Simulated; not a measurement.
**Methylamine (CH₅N): shape, modes and thermochemistry**

What shape does methylamine (CH₅N) take? The plan is to relax it, then compute its harmonic vibrations to see whether it is a minimum and to get the zero-point energy and entropy.

Method: RKS PBE0-D4/def2-TZVP; program: unnamed code, Gaussian basis.

The runs, in order: relaxation at PBE0-D4/def2-TZVP; harmonic vibrations at the same level.

1 further run of the same task is left out (set aside as unsound or not needed).

## (1) The system as given

SMILES `CN`, 7 atoms, charge 0, spin multiplicity 1.

Atoms are counted from 1 here; the program's logs count them from 0.

Bond lengths: C1–N2 1.453 Å, C1–H3 1.099 Å, C1–H4 1.089 Å, C1–H5 1.089 Å, N2–H6 1.015 Å, N2–H7 1.014 Å. Angles: N2–C1–H3 114.4°, N2–C1–H4 108.5°, N2–C1–H5 108.5°, H3–C1–H4 108.4°, H3–C1–H5 108.4°, H4–C1–H5 108.4°, C1–N2–H6 110.2°, C1–N2–H7 110.2°, H6–N2–H7 107.7°.

The start is a GFN2-xTB geometry.

## (2) Optimising with PBE0-D4/def2-TZVP

The input, in.yaml:

```yaml
crystal:
  periodic: [false, false, false]
  atoms:
    - {symbol: C, position_ang: [-0.477950, -0.138640, -0.285380]}
    - {symbol: N, position_ang: [0.796750, 0.390120, 0.168310]}
    - {symbol: H, position_ang: [-0.976220, -0.803400, 0.434790]}
    - {symbol: H, position_ang: [-0.314090, -0.693040, -1.208620]}
    - {symbol: H, position_ang: [-1.143400, 0.696820, -0.498880]}
    - {symbol: H, position_ang: [1.442080, -0.368580, 0.363240]}
    - {symbol: H, position_ang: [0.672830, 0.916720, 1.026530]}
basis:
  gaussian: {orbitals: def2-TZVP}
hamiltonian: {xc: pbe0, dispersion: d4}
relax: {f_tol: 0.005, max_steps: 150}
```

Command:

```
$ dft run in.yaml --threads 2 --pin off --events-out ev --progress --plain --max-ram 32768MiB --backend cpu
```

After this run come: Harmonic vibrations.

Q: Predict the results of all the runs planned. Wanted: point group; shift from the start; total energy; dispersion term; dipole moment; lowest, highest wavenumber; zero-point energy.

The runs gave:

```
                  quantity            value
               point group               Cs
                     steps                4
shift from the start (rms)          0.011 Å
              total energy    -2606.2788 eV
           dispersion term          -46 meV
             dipole moment           1.35 D
lowest, highest wavenumber   305, 3612 cm⁻¹
         zero-point energy     168.5 kJ/mol
       entropy at 298.15 K  240.4 J/(mol K)
```

What this shows: The atoms moved 0.011 Å (rms) from the start; the bond that changed most is C1–H5, from 1.089 to 1.092 Å. All wavenumbers are real, so the end point is a minimum. The stiffest mode, 3612 cm⁻¹, is an N–H stretch. Harmonic hybrid wavenumbers usually lie a few per cent above measured fundamentals. The largest Mulliken charge, -0.52 e, sits on N2.

**Sources of the measured values.**

From a printed reference work, monograph, for the gas of CH5N: vibrational band 1044 cm⁻¹.

From NIST CCCBDB Release 22 (SRD 101), experimental dipoles, for the gas of CH5N: dipole moment 1.31 D.

Wall-clock times with 7 atoms in the input: PBE0-D4/def2-TZVPP single point, 1.1 s; PBE0-D4/def2-TZVP relaxation, 4.4 s; PBE0-D4/def2-TZVP vibrational analysis, 25 s. They ran on 2 threads (processor not recorded). Each time covers all that its run computed. The program was a development build.
